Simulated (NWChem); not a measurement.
**CH2F2 (difluoromethane): levels of theory compared**

We compute a comparison of 6 runs (BHLYP/aug-cc-pVDZ, PBE0/aug-cc-pVDZ, B3LYP/aug-cc-pVDZ, M06-2X/aug-cc-pVDZ, M06-L/aug-cc-pVDZ, r2SCAN/aug-cc-pVDZ) of CH2F2 (difluoromethane). 

Program for the calculation: NWChem 7.3.0.

**Experimental background.**

Difluoromethane is a near-prolate asymmetric top, and its rotational constants are A = 1.639, B = 0.354 and C = 0.309 cm⁻¹ [4]. Compiled values of the gas-phase electric dipole moment are 1.97 D [8], 1.978 D [9] and 6.54 × 10⁻³⁰ C m [7]; the last is an older value and, once converted, slightly below the other two.

Three ground-state vibrational wavenumbers come from an older compilation: 1508 cm⁻¹ for the CH₂ deformation ν₂, 1079 cm⁻¹ for the C–F stretch ν₃ and 532 cm⁻¹ for the CF₂ deformation ν₄ [12]. The ν₃ value is unusual, since this fundamental is normally placed near 1110 cm⁻¹.

The standard enthalpy of formation of the gas is given as −452.2 kJ/mol [5] and −452.3 kJ/mol [6]. An older compiled value, −106.3 kcal/mol [2], is less negative by about 7 kJ/mol. The atomization enthalpy of 420.1 kcal/mol [2] probably rests on that older value and would then be slightly too low. A static calculation leaves out the zero-point energy, roughly 20 kcal/mol, and so gives a larger atomization energy than the measured enthalpy.

The first ionisation energy is 12.71 eV [10]. Dissociative photoionization to CHF₂⁺ and a hydrogen atom has a 0 K onset of 13.060 ± 0.015 eV [1]. The C 1s binding energy, from X-ray photoelectron spectroscopy of the gas, is 296.4 ± 0.2 eV [3].

In the vacuum-ultraviolet absorption spectrum, the first band is centred on 9.28 eV, a value quoted from earlier work that compared absorption with fluorescence [11]. The second band, recorded with synchrotron radiation on commercial gas at room temperature, is most intense at 10.285 eV, above its apparent onset; it is assigned to a Rydberg state with n = 3, whereas the first band is described as largely valence in character [11]. In a reanalysed earlier spectrum, a peak at 11.732 eV is assigned, with the help of a calculation, to the 3¹B₁ valence state, which accounts for some of the peaks in the third band but not for its whole range [11]. The most intense band of the spectrum, also from earlier data, is about 2 eV wide with a broad maximum near 15.7 eV; it overlaps the band before it and is held to contain both valence and Rydberg states, so the maximum is not the energy of a single transition [11].

Sources

[1] a printed reference work, on dissociative photoionization thermochemistry of fluorinated ethenes
[2] a printed reference work, on atomization energies and formation heats of organic molecules
[3] a printed reference work, on core-level binding energies of small gas molecules
[4] a printed reference work, on rotational constants, vibrational frequencies and rotation barriers of molecules
[5] a printed reference work, on standard thermodynamic properties of carbon compounds
[6] a printed reference work, on standard thermodynamic properties of chemical substances
[7] a printed reference work, on molecular polarisabilities and hyperpolarisabilities of small molecules
[8] a printed reference work, on gas-phase electric dipole moments of small molecules
[9] a printed reference work, on electric dipole moments of small molecules
[10] a printed reference work, on gas-phase proton affinities and ionisation energies
[11] "The valence and Rydberg states of difluoromethane: A combined experimental vacuum ultraviolet spectrum absorption and theoretical study by ab initio configuration interaction and density functional computations" (2023, arXiv:2307.13354)
[12] a printed reference work, on photoelectron spectra of fluoromethanes and halogenated ethane

The runs below aren't set against these values.

### Step 1. Starting point

CH2F2: 5 atoms, total charge 0, spin state singlet. SMILES: `FCF`. Geometry: relaxed at PBE0-D4/def2-TZVP.

Bond lengths: F1–C2 1.351 Å, C2–F3 1.351 Å, C2–H4 1.093 Å, C2–H5 1.094 Å. Angles: F1–C2–F3 108.6°, F1–C2–H4 108.8°, F1–C2–H5 108.8°, F3–C2–H4 108.8°, F3–C2–H5 108.8°, H4–C2–H5 113.0°.

### Step 2. Energy and forces at BHLYP/aug-cc-pVDZ (run 1)

Input file test.nw:

```
START test
TITLE "CH2F2"
memory stack 880 mb heap 220 mb global 1100 mb
charge 0

GEOMETRY units angstrom noautosym nocenter noautoz
 F       -1.073300       0.191200       0.698300
 C        0.010100      -0.016900      -0.082300
 F        1.090500      -0.179200       0.713200
 H       -0.142700      -0.932900      -0.659500
 H        0.165300       0.864200      -0.711100
END

BASIS spherical bse
 * library aug-cc-pVDZ
END

DFT
 xc bhlyp
 grid xfine
 convergence energy 1e-08
 maxiter 100
 mulliken
 print low
END

TASK dft gradient
```

Command:

```bash
nwchem test.nw > test.out
```

Output:

```text
[...]
 d= 0,ls=0.0,diis     1   -238.8416872758 -3.16D+02  1.06D-02  7.00D-01     2.0
[...]
 d= 0,ls=0.0,diis     8   -238.9184811057 -1.02D-09  2.44D-07  5.39D-10    13.8
         Total DFT energy =     -238.918481105700
      One electron energy =     -484.669330791067
           Coulomb energy =      195.292867900892
    Exchange-Corr. energy =      -27.010234357551
 Nuclear repulsion energy =       77.468216142026
[...]
      Total Density - Mulliken Population Analysis
     ---------------------------------------------
    Atom       Charge   Shell Charges
 -----------   ------   -------------------------------------------------------
    1 F    9     9.42   2.01  0.89  1.04  0.10  3.34  1.94  0.08  0.00  0.02
    2 C    6     4.62   2.01  0.68  0.02 -0.03  1.91 -0.08 -0.02  0.19 -0.06
    3 F    9     9.42   2.01  0.89  1.04  0.10  3.34  1.94  0.08  0.00  0.02
    4 H    1     1.27   0.78  0.46  0.00  0.03 -0.01
    5 H    1     1.27   0.78  0.46  0.00  0.03 -0.01
[...]
                         DFT ENERGY GRADIENTS
    atom               coordinates                        gradient
                 x          y          z           x          y          z
   1 F      -2.028243   0.361316   1.319596    0.000211  -0.000079  -0.001605
   2 C       0.019086  -0.031936  -0.155524   -0.000037   0.000144   0.007424
   3 F       2.060746  -0.338639   1.347753   -0.000202  -0.000007  -0.001611
   4 H      -0.269664  -1.762925  -1.246274   -0.000313  -0.001929  -0.002031
   5 H       0.312372   1.633101  -1.343784    0.000341   0.001871  -0.002176
 Task  times  cpu:       18.2s     wall:       18.2s
 Total times  cpu:       18.3s     wall:       18.3s
```

It took 19 s on 1 thread of AMD EPYC 9R14 (Zen 4), shared host; peak memory 0.13 GiB.

### Step 3. Energy and gradient at PBE0/aug-cc-pVDZ (run 2)

Input file mol.nw:

```
START mol
TITLE "CH2F2"
memory stack 880 mb heap 220 mb global 1100 mb

GEOMETRY units angstrom noautosym nocenter noautoz
 F    -1.073300    0.191200    0.698300
 C     0.010100   -0.016900   -0.082300
 F     1.090500   -0.179200    0.713200
 H    -0.142700   -0.932900   -0.659500
 H     0.165300    0.864200   -0.711100
END

BASIS spherical bse
 * library aug-cc-pVDZ
END

DFT
 xc pbe0
 mult 1
 grid xfine
 convergence energy 1e-08
 iterations 100
 mulliken
 print low
END

TASK dft gradient
```

Command:

```bash
nwchem mol.nw > mol.out
```

Output:

```text
[...]
 d= 0,ls=0.0,diis     1   -238.6938000100 -3.16D+02  1.28D-02  8.23D-01     2.1
[...]
 d= 0,ls=0.0,diis     8   -238.7809918731 -1.62D-10  2.81D-07  2.56D-09    14.1
         Total DFT energy =     -238.780991873137
      One electron energy =     -484.568126924174
           Coulomb energy =      195.161605986076
    Exchange-Corr. energy =      -26.842687077065
 Nuclear repulsion energy =       77.468216142026
[...]
      Total Density - Mulliken Population Analysis
     ---------------------------------------------
    Atom       Charge   Shell Charges
 -----------   ------   -------------------------------------------------------
    1 F    9     9.38   2.01  0.89  1.04  0.10  3.33  1.91  0.08  0.00  0.02
    2 C    6     4.80   2.02  0.68  0.10 -0.01  1.94 -0.04 -0.01  0.19 -0.06
    3 F    9     9.38   2.01  0.89  1.04  0.10  3.33  1.91  0.08  0.00  0.02
    4 H    1     1.22   0.78  0.42  0.00  0.03 -0.01
    5 H    1     1.22   0.78  0.42  0.00  0.03 -0.01
[...]
                         DFT ENERGY GRADIENTS
    atom               coordinates                        gradient
                 x          y          z           x          y          z
   1 F      -2.028243   0.361316   1.319596    0.006725  -0.001299  -0.005215
   2 C       0.019086  -0.031936  -0.155524   -0.000035   0.000121   0.006618
   3 F       2.060746  -0.338639   1.347753   -0.006702   0.001001  -0.005311
   4 H      -0.269664  -1.762925  -1.246274    0.000614   0.003642   0.001870
   5 H       0.312372   1.633101  -1.343784   -0.000602  -0.003465   0.002038
 Task  times  cpu:       18.5s     wall:       18.5s
 Total times  cpu:       18.5s     wall:       18.5s
```

Run time: 19 s. Hardware: 1 thread of AMD EPYC 9R14 (Zen 4), shared host; peak memory 0.13 GiB.

### Step 4. Energy and forces at B3LYP/aug-cc-pVDZ (run 3)

Input file run.nw:

```
START run
memory 2200 mb

GEOMETRY units angstroms noautosym nocenter noautoz
 F       -1.073300       0.191200       0.698300
 C        0.010100      -0.016900      -0.082300
 F        1.090500      -0.179200       0.713200
 H       -0.142700      -0.932900      -0.659500
 H        0.165300       0.864200      -0.711100
END

BASIS spherical bse
 * library aug-cc-pVDZ
END

DFT
 xc b3lyp
 grid xfine
 convergence energy 1e-08
 iterations 100
 mulliken
END

TASK dft gradient
```

Command:

```bash
nwchem run.nw > run.out
```

Output:

```text
[...]
          Wavefunction type:  closed shell.
          No. of atoms     :     5
          No. of electrons :    26
[...]
          Charge           :     0
          Spin multiplicity:     1
[...]
          AO basis - number of functions:    87
[...]
              XC Information
              --------------
                         B3LYP Method XC Potential
                     Hartree-Fock (Exact) Exchange  0.200
                        Slater Exchange Functional  0.800 local
                    Becke 1988 Exchange Functional  0.720 non-local
              Lee-Yang-Parr Correlation Functional  0.810
                  VWN I RPA Correlation Functional  0.190 local
[...]
 d= 0,ls=0.0,diis     1   -238.9292113238 -3.16D+02  1.61D-02  8.45D-01     2.1
[...]
 d= 0,ls=0.0,diis     8   -239.0182464572 -1.81D-10  3.66D-07  4.37D-09    13.7
         Total DFT energy =     -239.018246457154
      One electron energy =     -484.567201855091
           Coulomb energy =      195.164406765579
    Exchange-Corr. energy =      -27.083667509669
 Nuclear repulsion energy =       77.468216142026
[...]
      Total Density - Mulliken Population Analysis
     ---------------------------------------------
    Atom       Charge   Shell Charges
 -----------   ------   -------------------------------------------------------
    1 F    9     9.35   2.01  0.89  1.03  0.10  3.34  1.87  0.09  0.00  0.02
    2 C    6     4.61   2.02  0.69  0.02 -0.03  1.97 -0.15 -0.03  0.19 -0.05
    3 F    9     9.35   2.01  0.89  1.03  0.10  3.34  1.87  0.09  0.00  0.02
    4 H    1     1.34   0.78  0.54  0.01  0.02 -0.01
    5 H    1     1.34   0.78  0.54  0.01  0.02 -0.01
[...]
  wavefunction    = closed shell
                         DFT ENERGY GRADIENTS
    atom               coordinates                        gradient
                 x          y          z           x          y          z
   1 F      -2.028243   0.361316   1.319596    0.013272  -0.002546  -0.009569
   2 C       0.019086  -0.031936  -0.155524   -0.000050   0.000366   0.015012
   3 F       2.060746  -0.338639   1.347753   -0.013233   0.001992  -0.009755
   4 H      -0.269664  -1.762925  -1.246274    0.000625   0.003717   0.002070
   5 H       0.312372   1.633101  -1.343784   -0.000615  -0.003530   0.002242
[...]
```

Run time: 19 s. Hardware: 1 thread of AMD EPYC 9R14 (Zen 4), shared host; peak memory 0.13 GiB.

Runs 4 to 5 aren't shown in full; the table further down has their settings and results.

### Step 5. Energy and gradient at r2SCAN/aug-cc-pVDZ (run 6)

Input file run.py:

```python
from ase import Atoms
from ase.calculators.nwchem import NWChem

mol = Atoms('FCFHH', positions=[
    [-1.073300, 0.191200, 0.698300],
    [0.010100, -0.016900, -0.082300],
    [1.090500, -0.179200, 0.713200],
    [-0.142700, -0.932900, -0.659500],
    [0.165300, 0.864200, -0.711100],
])

calc = NWChem(
    label='mymol',
    theory='dft',
    memory='2200 mb',
    basis='aug-cc-pVDZ',
    basispar='spherical bse',
    dft={'xc': 'r2scan', 'mult': '1', 'grid': 'xfine', 'convergence': 'energy 1e-08', 'iterations': '100', 'mulliken': None},
)
mol.calc = calc

forces = mol.get_forces()
print("Total energy (eV):", round(mol.get_potential_energy(), 6))
print("forces (eV/A):")
for s, f in zip(mol.symbols, forces):
    print(f"{s:2s} {f[0]:10.5f} {f[1]:10.5f} {f[2]:10.5f}")
print("dipole (e A):", mol.get_dipole_moment().round(4))
```

Command:

```bash
export ASE_NWCHEM_COMMAND="nwchem PREFIX.nwi > PREFIX.nwo"
python run.py
```

Output:

```text
Total energy (eV): -6501.031133
forces (eV/A):
F    -0.64365    0.12424    0.49088
C     0.00252   -0.01764   -0.73096
F     0.64164   -0.09585    0.49993
H    -0.04042   -0.24019   -0.12413
H     0.03995    0.22945   -0.13575
dipole (e A): [ 0.0007 -0.0112 -0.3835]
```

The calculator wrote mymol.nwi:

```
title "mymol"

permanent_dir mymol

scratch_dir mymol

start mymol

geometry units angstrom nocenter noautosym noautoz
  F  -1.0732999999999999e+00 1.9120000000000001e-01 6.9830000000000003e-01
  C  1.0100000000000000e-02 -1.6899999999999998e-02 -8.2299999999999998e-02
  F  1.0905000000000000e+00 -1.7920000000000000e-01 7.1319999999999995e-01
  H  -1.4269999999999999e-01 -9.3289999999999995e-01 -6.5949999999999998e-01
  H  1.6530000000000000e-01 8.6419999999999997e-01 -7.1109999999999995e-01
end

memory 2200 mb

basis spherical bse noprint
   * library aug-cc-pVDZ
end

dft
  xc r2scan
  mult 1
  grid xfine
  convergence energy 1e-08
  iterations 100
  mulliken
end

task dft gradient
```

mymol.nwo:

```text
Northwest Computational Chemistry Package (NWChem) 7.3.0
             --------------------------------------------------------

           Job information
           ---------------

    nwchem branch   = 7.3.0
    use scalapack   = T
    input           = mymol.nwi
    prefix          = mymol.
    data base       = mymol/mymol.db
    status          = startup
    nproc           =        1

           Memory information
           ------------------

    heap     =     72089596 doubles =      550.0 Mbytes
    stack    =     72089601 doubles =      550.0 Mbytes
    global   =    144179200 doubles =     1100.0 Mbytes (distinct from heap & stack)
    total    =    288358397 doubles =     2200.0 Mbytes
    verify   = yes
    hardfail = no

[... 98 lines left out ...]
  convergence criterion.
[... 37 lines left out ...]
          Spatial weights used:  Erf1
[... 81 lines left out ...]
         Total DFT energy =     -238.908489518849
[... 3 lines left out ...]
 Nuclear repulsion energy =       77.468216142026
[... 678 lines left out ...]
          Convergence on gradient requested:  5.00D-04
[... 24 lines left out ...]
          total energy or number of iterations.
[... 28 lines left out ...]
    atom               coordinates                        gradient
                 x          y          z           x          y          z
   1 F      -2.028243   0.361316   1.319596    0.012517  -0.002416  -0.009546
   2 C       0.019086  -0.031936  -0.155524   -0.000049   0.000343   0.014215
   3 F       2.060746  -0.338639   1.347753   -0.012478   0.001864  -0.009722
   4 H      -0.269664  -1.762925  -1.246274    0.000786   0.004671   0.002414
   5 H       0.312372   1.633101  -1.343784   -0.000777  -0.004462   0.002640

                 ----------------------------------------
                 |  Time  |  1-e(secs)   |  2-e(secs)   |
                 ----------------------------------------
                 |  CPU   |       0.00   |       2.77   |
                 ----------------------------------------
                 |  WALL  |       0.00   |       2.77   |
                 ----------------------------------------

 Task  times  cpu:       23.8s     wall:       23.8s
 Total times  cpu:       23.9s     wall:       23.9s
```

It took 25 s on 1 thread of AMD EPYC 9R14 (Zen 4), shared host; peak memory 0.13 GiB.

### Step 6. Overview of the runs

| run | level | energy (Eh) | largest force (eV/Å) | wall time |
| --- | --- | --- | --- | --- |
| 1 | BHLYP/aug-cc-pVDZ | -238.918481 | 0.382 | 19 s |
| 2 | PBE0/aug-cc-pVDZ | -238.780992 | 0.443 | 19 s |
| 3 | B3LYP/aug-cc-pVDZ | -239.018246 | 0.852 | 19 s |
| 4 | M06-2X/aug-cc-pVDZ | -238.932407 | 0.484 | 26 s |
| 5 | M06-L/aug-cc-pVDZ | -238.981821 | 0.528 | 32 s |
| 6 | r2SCAN/aug-cc-pVDZ | -238.908490 | 0.819 | 25 s |

### Step 7. What came out

```
                       quantity          value
            run 6: total energy  -238.90849 Eh
           run 6: dipole moment         1.84 D
             run 6: HOMO energy       -8.51 eV
             run 6: LUMO energy        0.28 eV
           run 6: HOMO–LUMO gap        8.78 eV
run 6: largest force on an atom     0.819 eV/Å
```

In words: Over runs 3, 4, 5, 6 the dipole moment (its size) runs from 1.81 D (M06-L/aug-cc-pVDZ) to 1.97 D (M06-2X/aug-cc-pVDZ). Over runs 3, 4, 5, 6 the HOMO–LUMO gap runs from 8.24 eV (M06-L/aug-cc-pVDZ) to 11.59 eV (M06-2X/aug-cc-pVDZ). Totals of different functionals can't be ranked against each other. All runs together took 2.3 min, the longest 32 s.
